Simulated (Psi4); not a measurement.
# B3LYP/def2-TZVPPD (core potential) run of TlF (SMILES [F][Tl])

Aim: the energy change on altering one bond length of TlF at B3LYP/def2-TZVPPD (core potential), from 2 runs. 

Program for the calculation: Psi4 1.11.

1 further run of the same task is left out (it didn't finish).

**Experimental background.**

The equilibrium bond length of the X ¹Σ⁺ ground state is 2.0844 Å, obtained from the spectroscopic Dunham coefficient Y₀₁ taken as an effective rotational constant [5]; a compiled value is 2.084 Å [4]. The compiled rotational constant B_e is 0.22315 cm⁻¹ [4]. In the excited B ³Π₁ state the bond is about 0.010 Å shorter, at 2.0740 ± 0.0005 Å, a value quoted from earlier work that fitted one potential to levels of both e and f parity [5]. Compiled harmonic wavenumbers for the ground state are 477.3 cm⁻¹ for the ²⁰⁵Tl species [6] and 477 cm⁻¹ [4].

The compiled gas-phase dipole moment is 4.23 ± 0.04 D [2]. For the B ³Π₁ state of ²⁰⁵Tl¹⁹F, a moment of 2.28 ± 0.07 D was inferred from Stark shifts of hyperfine levels, seen by laser-induced fluorescence in a cryogenic buffer-gas beam [1]. Fluorescence excitation of a molecular beam from an oven at 415–460 °C was strongest at 271.7 nm, where a broad-band laser drives many low-rotational Q-branch lines of the X (v=0) to B (v′=0) transition at once [5]. This marks a 0–0 band, not a vertical excitation energy. A compiled absorption wavelength of 224 nm [7] lies much higher in energy and probably belongs to another electronic transition.

Compiled dissociation energies are 441 kJ/mol for D₀ of the ²⁰⁵Tl species [6], 439 kJ/mol [8] and, from an older compilation, 4.4 eV [7], which is lower by roughly 15 kJ/mol. Relative to a static, scalar-relativistic well depth, D₀ is reduced by about 3 kJ/mol of zero-point energy and by roughly 60 kJ/mol through the spin–orbit lowering of the free thallium atom. The compiled standard enthalpy of formation of the gas is −182.4 kJ/mol [3].

Sources

[1] "Measurement of the molecular dipole moment and the hyperfine and $\Lambda$-doublet splittings of the $B^3\Pi_1$ state of thallium fluoride" (2020, arXiv:2007.16101)
[2] a printed reference work, on gas-phase electric dipole moments of inorganic molecules
[3] a printed reference work, on standard thermodynamic properties of inorganic and organic substances
[4] a printed reference work, on spectroscopic constants of diatomic molecules
[5] "On the Prospects for Laser Cooling of TlF" (2011, arXiv:1110.3748)
[6] a printed reference work, on Group 13 diatomic hydrides and halides
[7] a printed reference work, on molecular absorption spectrometry of diatomic metal halides
[8] a printed reference work, on melting points, boiling points and bond dissociation energies

This is context; the session makes no direct comparison.

**1. Starting point**

TlF: 2 atoms, total charge 0, spin state singlet. SMILES: `[F][Tl]`. The bond length is the measured one.

Bond lengths: F1–Tl2 2.084 Å.

**2. Energy and forces at B3LYP/def2-TZVPPD (core potential)**

ftl_ase.py

```python
import numpy as np
from ase.calculators.psi4 import Psi4
from ase import Atoms

mol = Atoms(['F', 'Tl'], positions=[
    [0.000000, 0.000000, 0.000000],
    [0.000000, 0.000000, 2.084438],
])
calc = Psi4(atoms=mol, method='b3lyp', basis='def2-TZVPPD', memory='1600MB', num_threads=1, charge=0, multiplicity=1, label='ftl')
calc.psi4.set_options({'puream': True, 'e_convergence': 1e-09, 'd_convergence': 1e-08, 'scf_type': 'pk', 'dft_radial_points': 99, 'dft_spherical_points': 590})
mol.calc = calc

forces = mol.get_forces()
print(f'energy: {mol.get_potential_energy():.6f} eV')
print('forces / eV A^-1')
print(np.round(forces, 5))
```

Command:

```sh
python ftl_ase.py
```

ftl.dat:

```text
[...]
    !!!  WARNING: ECP capability is in beta. Please check occupations closely.  !!!
[...]
  Running in c1 symmetry.
[...]
  Nuclear repulsion =   47.981514833557057
[...]
  Multiplicity = 1
[...]
  Nalpha       = 15
  Nbeta        = 15
[...]
    Number of basis functions: 96
[...]
   @RKS iter   1:  -272.31423009303728   -9.75188e-01   7.70765e-03 ADIIS/DIIS
[...]
   @RKS iter  12:  -272.52777297966003   -1.93268e-12   1.01545e-09 DIIS
[...]
    Orbital Energies [Eh]
    ---------------------
    Doubly Occupied:
       1A    -24.570689     2A     -5.015981     3A     -2.990782
       4A     -2.990782     5A     -2.981671     6A     -1.051889
       7A     -0.647340     8A     -0.647340     9A     -0.639608
      10A     -0.639608    11A     -0.637507    12A     -0.415230
      13A     -0.321196    14A     -0.321196    15A     -0.286961
[...]
  @RKS Final Energy:  -272.52777297966003
   => Energetics <=
    Nuclear Repulsion Energy =             47.9815148335570569
    One-Electron Energy =                -537.9911939172652637
    Two-Electron Energy =                 238.2001084796372652
    DFT Exchange-Correlation Energy =     -20.7182023755891258
    Empirical Dispersion Energy =           0.0000000000000000
    VV10 Nonlocal Energy =                  0.0000000000000000
    Total Energy =                       -272.5277729796600283
[...]
 Multipole Moments:
 ------------------------------------------------------------------------------------
     Multipole            Electronic (a.u.)      Nuclear  (a.u.)        Total (a.u.)
 ------------------------------------------------------------------------------------
 L = 1.  Multiply by 2.5417464519 to convert [e a0] to [Debye]
 Dipole X            :         -0.0000000            0.0000000           -0.0000000
 Dipole Y            :          0.0000000            0.0000000            0.0000000
 Dipole Z            :         27.0431754          -25.4273878            1.6157876
 Magnitude           :                                                    1.6157876
[...]
  -Total Gradient:
     Atom            X                  Y                   Z
    ------   -----------------  -----------------  -----------------
       1       -0.000000000055    -0.000000000017     0.010682734115
       2        0.000000000055     0.000000000017    -0.010671563873
[...]
```

Standard output:

```text
Memory set to   1.490 GiB by Python driver.
  Threads set to 1 by Python driver.

  Memory set to   1.490 GiB by Python driver.
  Threads set to 1 by Python driver.
energy: -7415.858433 eV
forces / eV A^-1
[[ 0.       0.      -0.54933]
 [-0.      -0.       0.54875]]
```

It took 21 s on 1 thread of Intel Xeon Platinum 8375C at 2.90GHz (Ice Lake), shared host; peak memory 0.65 GiB.

**3. The distorted shape at the same level**

ftl.json

```json
{
 "schema_name": "qcschema_input",
 "schema_version": 1,
 "molecule": {
  "schema_name": "qcschema_molecule",
  "schema_version": 2,
  "symbols": ["F", "Tl"],
  "geometry": [0.0, 0.0, -1.18176291, 0.0, 0.0, 3.93901694],
  "molecular_charge": 0,
  "molecular_multiplicity": 1,
  "fix_symmetry": "c1",
  "fix_com": true,
  "fix_orientation": true
 },
 "driver": "gradient",
 "model": {
  "method": "b3lyp",
  "basis": "def2-TZVPPD"
 },
 "keywords": {
  "puream": true,
  "e_convergence": 1e-09,
  "d_convergence": 1e-08,
  "scf_type": "pk",
  "dft_radial_points": 99,
  "dft_spherical_points": 590,
  "scf_properties": ["QUADRUPOLE", "WIBERG_LOWDIN_INDICES", "MAYER_INDICES"]
 }
}
```

Command:

```sh
psi4 --qcschema ftl.json -n 1 --memory 1600MB
```

stdout:

```text
[...]
                   'protocols': {'error_correction': {'default_policy': True, 'policies': None},
                                 'native_files': 'none',
[...]
    !!!  WARNING: ECP capability is in beta. Please check occupations closely.  !!!
[...]
  Running in c1 symmetry.
[...]
  Nuclear repulsion =   36.908440811022174
[...]
  Multiplicity = 1
[...]
  Nalpha       = 15
  Nbeta        = 15
[...]
    Number of basis functions: 96
[...]
   @RKS iter   1:  -272.27454147326108   -1.02296e+00   7.70945e-03 DIIS/ADIIS
[...]
   @RKS iter  13:  -272.49161658270782   -3.35376e-11   3.64566e-09 DIIS
[...]
    Orbital Energies [Eh]
    ---------------------
    Doubly Occupied:
       1A    -24.508362     2A     -5.059976     3A     -3.033376
       4A     -3.033376     5A     -3.027234     6A     -0.965197
       7A     -0.687801     8A     -0.687801     9A     -0.680982
      10A     -0.680982    11A     -0.678443    12A     -0.420081
      13A     -0.255381    14A     -0.248601    15A     -0.248601
[...]
  @RKS Final Energy:  -272.49161658270782
   => Energetics <=
    Nuclear Repulsion Energy =             36.9084408110221744
    One-Electron Energy =                -515.6898725237635972
    Two-Electron Energy =                 226.9554084309228870
    DFT Exchange-Correlation Energy =     -20.6655933008892987
    Empirical Dispersion Energy =           0.0000000000000000
    VV10 Nonlocal Energy =                  0.0000000000000000
    Total Energy =                       -272.4916165827078203
[...]
 Multipole Moments:
 ------------------------------------------------------------------------------------
     Multipole            Electronic (a.u.)      Nuclear  (a.u.)        Total (a.u.)
 ------------------------------------------------------------------------------------
 L = 1.  Multiply by 2.5417464519 to convert [e a0] to [Debye]
 Dipole X            :          0.0000000            0.0000000            0.0000000
 Dipole Y            :         -0.0000000            0.0000000           -0.0000000
 Dipole Z            :        -68.8664541           72.0834895            3.2170354
 Magnitude           :                                                    3.2170354
 L = 2.  Multiply by 1.3450342976 to convert [e a0^2] to [Debye ang]
 Quadrupole XX       :        -20.8213934            0.0000000          -20.8213934
 Quadrupole XY       :         -0.0000000            0.0000000           -0.0000000
[...]
  -Total Gradient:
     Atom            X                  Y                   Z
    ------   -----------------  -----------------  -----------------
       1       -0.000000000074     0.000000000085    -0.042823870091
       2        0.000000000074    -0.000000000085     0.042836908045
[...]
```

The result, in JSON:

```text
{
 "driver": "gradient",
 "model": {
  "method": "b3lyp",
  "basis": "def2-TZVPPD"
 },
 "success": true,
 "return_result": [-7.36781060574996e-11, 8.513879996356972e-11, -0.042823870090780154, 7.371532382007557e-11, -8.519252678105055e-11, 0.04283690804523067],
 "properties": {
  "calcinfo_nbasis": 96,
  "calcinfo_nmo": 96,
  "calcinfo_nalpha": 15,
  "calcinfo_nbeta": 15,
  "calcinfo_natom": 2,
  "nuclear_repulsion_energy": 36.908440811022174,
  "return_energy": -272.4916165827078,
  "return_gradient": [-7.36781060574996e-11, 8.513879996356972e-11, -0.042823870090780154, 7.371532382007557e-11, -8.519252678105055e-11, 0.04283690804523067],
  "scf_one_electron_energy": -515.6898725237636,
  "scf_two_electron_energy": 226.9554084309229,
  "scf_xc_energy": -20.6655933008893,
  "scf_dipole_moment": [8.538397838727707e-09, -9.806411655683432e-09, 3.217035425642905],
  "scf_total_energy": -272.4916165827078,
  "scf_total_gradient": [-7.36781060574996e-11, 8.513879996356972e-11, -0.042823870090780154, 7.371532382007557e-11, -8.519252678105055e-11, 0.04283690804523067],
  "scf_iterations": 13
 }
}
```

It took 18 s on 1 thread of Intel Xeon Platinum 8375C at 2.90GHz (Ice Lake), shared host; peak memory 0.63 GiB.

**4. Outcome**

Level: B3LYP/def2-TZVPPD (core potential).

```
                                                          quantity          value
                                         first shape: total energy  -272.52777 Eh
                                        first shape: dipole moment         4.11 D
                                          first shape: HOMO energy       -7.81 eV
                                          first shape: LUMO energy       -1.88 eV
                                        first shape: HOMO–LUMO gap        5.93 eV
                             first shape: largest force on an atom     0.549 eV/Å
                                     distorted shape: total energy  -272.49162 Eh
                                    distorted shape: dipole moment         8.18 D
                                      distorted shape: HOMO energy       -6.76 eV
                                      distorted shape: LUMO energy       -2.69 eV
                                    distorted shape: HOMO–LUMO gap        4.07 eV
                         distorted shape: largest force on an atom     2.203 eV/Å
energy change with the F1–Tl2 bond stretched from 2.084 to 2.710 Å       0.984 eV
```

What this shows: With the F1–Tl2 bond stretched from 2.084 to 2.710 Å the energy rises by 0.98 eV (94.9 kJ/mol). The first shape isn't relaxed at this level, so the change isn't measured from a minimum. The largest force (first shape) is 0.55 eV/Å: the shape isn't a stationary point for this species at this level.
